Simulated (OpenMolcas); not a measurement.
# CH3 (methyl radical): a chain of runs

We compute a single-point energy (ROHF/STO-3G), then the energy (FCI/STO-3G) of CH3 (methyl radical). 

The results are computed with OpenMolcas 26.06.

**Experimental background.**

The values concern the free radical, except for two hyperfine splittings taken in condensed surroundings.

The adiabatic ionisation energy from ZEKE photoelectron spectroscopy of the gas-phase radical is 9.8380 ± 0.0004 eV, as compiled in [4]. Other reference works give 9.843 eV [5] and 9.84 eV [6] for the first ionisation energy.

The compiled electron affinity is 0.08 ± 0.03 eV [1]. Photoelectron imaging at 3.5 eV of a fragment from photodissociated pyruvate anions gave an adiabatic value of about 0.1 eV; the fragment was identified as CH₃⁻ with the help of a molecular dynamics simulation [2]. This is a consistency check rather than a finer measurement.

The compiled enthalpy of formation at 298 K is 145.7 kJ/mol [7] or 146.7 kJ/mol [8], and a standard value of 145.7 kJ/mol also appears in [9]. At 0 K it is 150.0 kJ/mol [8], the more direct counterpart of a calculation without thermal terms. At 298.16 K the gas has a compiled heat capacity Cp of 9.25 cal/(mol K) and an entropy of 46.38 cal/(mol K) [3].

The compiled H₂C–H dissociation energy is 462 kJ/mol [5], which matches a bond enthalpy near 298 K. A static well depth lies higher by roughly 30 kJ/mol, mainly because the radical loses zero-point energy when the bond breaks.

The radical is planar, with H–C–H angles of 120° [11]. Compiled C–H lengths are 1.074 Å [5], 1.079 Å [11] and 1.091 Å [10]. The last is unusually long against the accepted length of about 1.08 Å, and the other two are not a test at the level of a few thousandths of an ångström.

The isotropic ¹³C coupling, measured by EPR in liquid solution, is 3.85 mT as compiled in [13]. Out-of-plane vibration mixes carbon s character into the singly occupied orbital, so a calculation at the fixed planar geometry should fall below this value.

For CD₃, made by 248 nm photolysis of CD₃CN in a frozen ionic liquid at 50 K, the line separation is 3.3 G, against a quoted literature value of 3.4 G; the lines overlap the signal of another radical [12]. A calculated proton coupling must be divided by about 6.5 before its magnitude is compared.

Sources

[1] a printed reference work, on electron affinities of molecules and radicals
[2] "Photochemistry of the pyruvate anion produces CO2, CO, CH3–, CH3, and a low energy electron" (2022, doi:10.1038/s41467-022-28582-4)
[3] a printed reference work, on ab initio thermochemistry of hydrogen abstraction reactions
[4] a printed reference work, on photoelectron spectroscopy and thermochemistry of reactive organic molecules
[5] a printed reference work, on structure and properties of AH3 type molecules
[6] a printed reference work, on gas-phase proton affinities and ionisation energies
[7] a printed reference work, on hydrocarbon photochemistry in outer planet atmospheres
[8] a printed reference work, on gas-phase enthalpies of formation of atmospheric species
[9] a printed reference work, on standard thermodynamic properties of chemical substances
[10] a printed reference work, on fitting interatomic potentials for hydrocarbons
[11] a printed reference work, on INDO calculated versus experimental small molecule geometries
[12] "EPR Study of Radicals in Irradiated Ionic Liquids and Implications for the Radiation Stability of Ionic Liquid-Based Extraction Systems" (2007, arXiv:physics/0703027)
[13] a printed reference work, on EPR hyperfine couplings of sigma-type organic radicals

This is context; the session makes no direct comparison.

## 1. The structure to begin with

The species is CH3 (4 atoms), meant as a doublet with charge 0. As SMILES, `[CH3]`. The C1–H4 distance was set to 1.350 Å, away from the relaxed value.

Bond lengths: C1–H2 1.080 Å, C1–H3 1.080 Å. Angles: H2–C1–H3 120.0°. A long bond or contact: C1–H4 1.350 Å.

## 2. A single-point energy at ROHF/STO-3G (run 1)

step1.input

```
&GATEWAY
 BASLIB = $CurrDir
 COORD
 4
 angstrom
 C       -0.197993       0.183568      -0.002850
 H       -0.106793       1.085468       0.584350
 H       -1.081193       0.015968      -0.601550
 H        0.792000      -0.734300       0.011400
 BASIS = STO-3G
 GROUP = NoSym

&SEWARD

&SCF
 UHF
 SPIN = 2
 PRORBITALS = 1 1

&RASSCF
 FILEORB = $Project.UnaOrb
 SPIN = 2
 NACTEL = 1 0 0
 INACTIVE = 4
 RAS2 = 1
 OUTORBITALS = Canonical
 ORBLISTING = Nothing
```

The basis set STO-3G is read from a file made from the Basis Set Exchange's data (not shown).

On the command line:

```
$ export MOLCAS_MEM=1860
$ pymolcas step1.input > step1.log
```

Standard output:

```text
--- Start Module: gateway ---
[...]
--- Stop Module: gateway /rc=_RC_ALL_IS_WELL_ ---
[...]
      Basis functions            8
[...]
--- Start Module: scf ---
[...]
       Convergence after  10 Iterations
[...]
::    Total SCF energy                                -39.0333500061
[...]
      Total spin, S                                     0.5177319475
[...]
--- Stop Module: scf /rc=_RC_ALL_IS_WELL_ ---
--- Start Module: rasscf ---
[...]
      Number of active orbitals                  1
[...]
      Spin quantum number                      0.5
[...]
      Active orbitals                            1
[...]
      Number of CSFs                             1
[...]
      Number of root(s) required                 1
[...]
      Convergence after  6 iterations
[...]
      printout of CI-coefficients larger than  0.05 for root  1
      energy=     -39.027293
      conf/sym  1     Coeff  Weight
             1  u   1.00000 1.00000
      Natural orbitals and occupation numbers for root  1
      sym 1:   1.000000
      ************************************************************************************************************************
      *                                                    Final results                                                     *
[...]
::    RASSCF root number  1 Total energy:    -39.02729287
[...]
      Total electronic charge=    9.000000
      Total            charge=   -0.000000
[...]
      Dipole Moment (debye):
      Origin of the operator (angstrom)=   -0.1847    0.1713   -0.0027
                   X= -3.7558E-02               Y=  3.4858E-02               Z= -5.6676E-04           Total=  5.1245E-02
      Quadrupole Moment (debye*angstrom):
[...]
--- Stop Module: rasscf /rc=_RC_ALL_IS_WELL_ ---
[...]
```

Run time: 2.2 s. Hardware: 1 thread of Arm Neoverse V1, shared host; peak memory 0.37 GiB.

## 3. The energy at FCI/STO-3G (run 2)

step2.inp

```
&gateway
  baslib
  $CurrDir
  coord
  4
  angstrom
  C       -0.197993       0.183568      -0.002850
  H       -0.106793       1.085468       0.584350
  H       -1.081193       0.015968      -0.601550
  H        0.792000      -0.734300       0.011400
  basis
  STO-3G
  group
  NoSym

&seward

&rasscf
  fileorb
  $CurrDir/step1.RasOrb
  spin
  2
  nactel
  7 0 0
  inactive
  1
  ras2
  7
  ciroot
  3 3 1
  orblisting
  Nothing
  orbappear
  Compact
  cionly
```

The basis set STO-3G is read from a file made from the Basis Set Exchange's data (not shown).

On the command line:

```
$ export MOLCAS_MEM=1860
$ pymolcas step2.inp > step2.log
```

Standard output:

```text
--- Start Module: gateway ---
[...]
--- Stop Module: gateway /rc=_RC_ALL_IS_WELL_ ---
--- Start Module: seward ---
[...]
      Basis functions            8
--- Stop Module: seward /rc=_RC_ALL_IS_WELL_ ---
--- Start Module: rasscf ---
[...]
      Number of active orbitals                  7
[...]
      Spin quantum number                      0.5
[...]
      Active orbitals                            7
[...]
      Number of CSFs                           784
[...]
      Number of root(s) required                 3
[...]
      printout of CI-coefficients larger than  0.05 for root  1
      energy=     -39.103519
      conf/sym  1111111     Coeff  Weight
             1  222u000   0.97048 0.94184
             8  22udu00   0.05727 0.00328
            14  u22du00   0.06092 0.00371
            80  220u200   0.12232 0.01496
            98  u2du200   0.05845 0.00342
           115  202u002   0.06227 0.00388
[...]
      Natural orbitals and occupation numbers for root  1
      sym 1:   1.978046   1.975653   1.944375   1.000000   0.057036   0.024296   0.020593
      Natural orbitals and occupation numbers for root  2
      sym 1:   1.983804   1.976103   1.303740   1.251357   0.447466   0.018824   0.018707
      Natural orbitals and occupation numbers for root  3
      sym 1:   1.970400   1.970278   1.565288   0.805313   0.636758   0.029918   0.022045
      ************************************************************************************************************************
      *                                                    Final results                                                     *
[...]
::    RASSCF root number  1 Total energy:    -39.10351947
::    RASSCF root number  2 Total energy:    -38.79333481
::    RASSCF root number  3 Total energy:    -38.74288389
[...]
      Total electronic charge=    9.000000
      Total            charge=   -0.000000
[...]
      Dipole Moment (debye):
      Origin of the operator (angstrom)=   -0.1847    0.1713   -0.0027
                   X= -1.0661E+00               Y=  9.8812E-01               Z= -1.5717E-02           Total=  1.4537E+00
      Quadrupole Moment (debye*angstrom):
[...]
--- Stop Module: rasscf /rc=_RC_ALL_IS_WELL_ ---
[...]
```

Run time: 1.9 s. Hardware: 1 thread of Arm Neoverse V1, shared host; peak memory 0.37 GiB.

The roots found:

| excited state | energy (eV) |
| --- | --- |
| 1 | 8.441 |
| 2 | 9.813 |

## 4. What came out

| quantity | value |
| --- | --- |
| run 1, ROHF/STO-3G: total energy | -39.02729 Eh |
| run 1, ROHF/STO-3G: dipole moment | 0.05 D |
| run 2, FCI/STO-3G: total energy | -39.10352 Eh |
| run 2, FCI/STO-3G: lowest excitation energy within this active space | 8.44 eV |

In words: Mulliken charges (run 1, ROHF/STO-3G) run from -0.14 on C1 to +0.06 on H2; they depend strongly on the basis. Excitation energies in a minimal basis are rough.
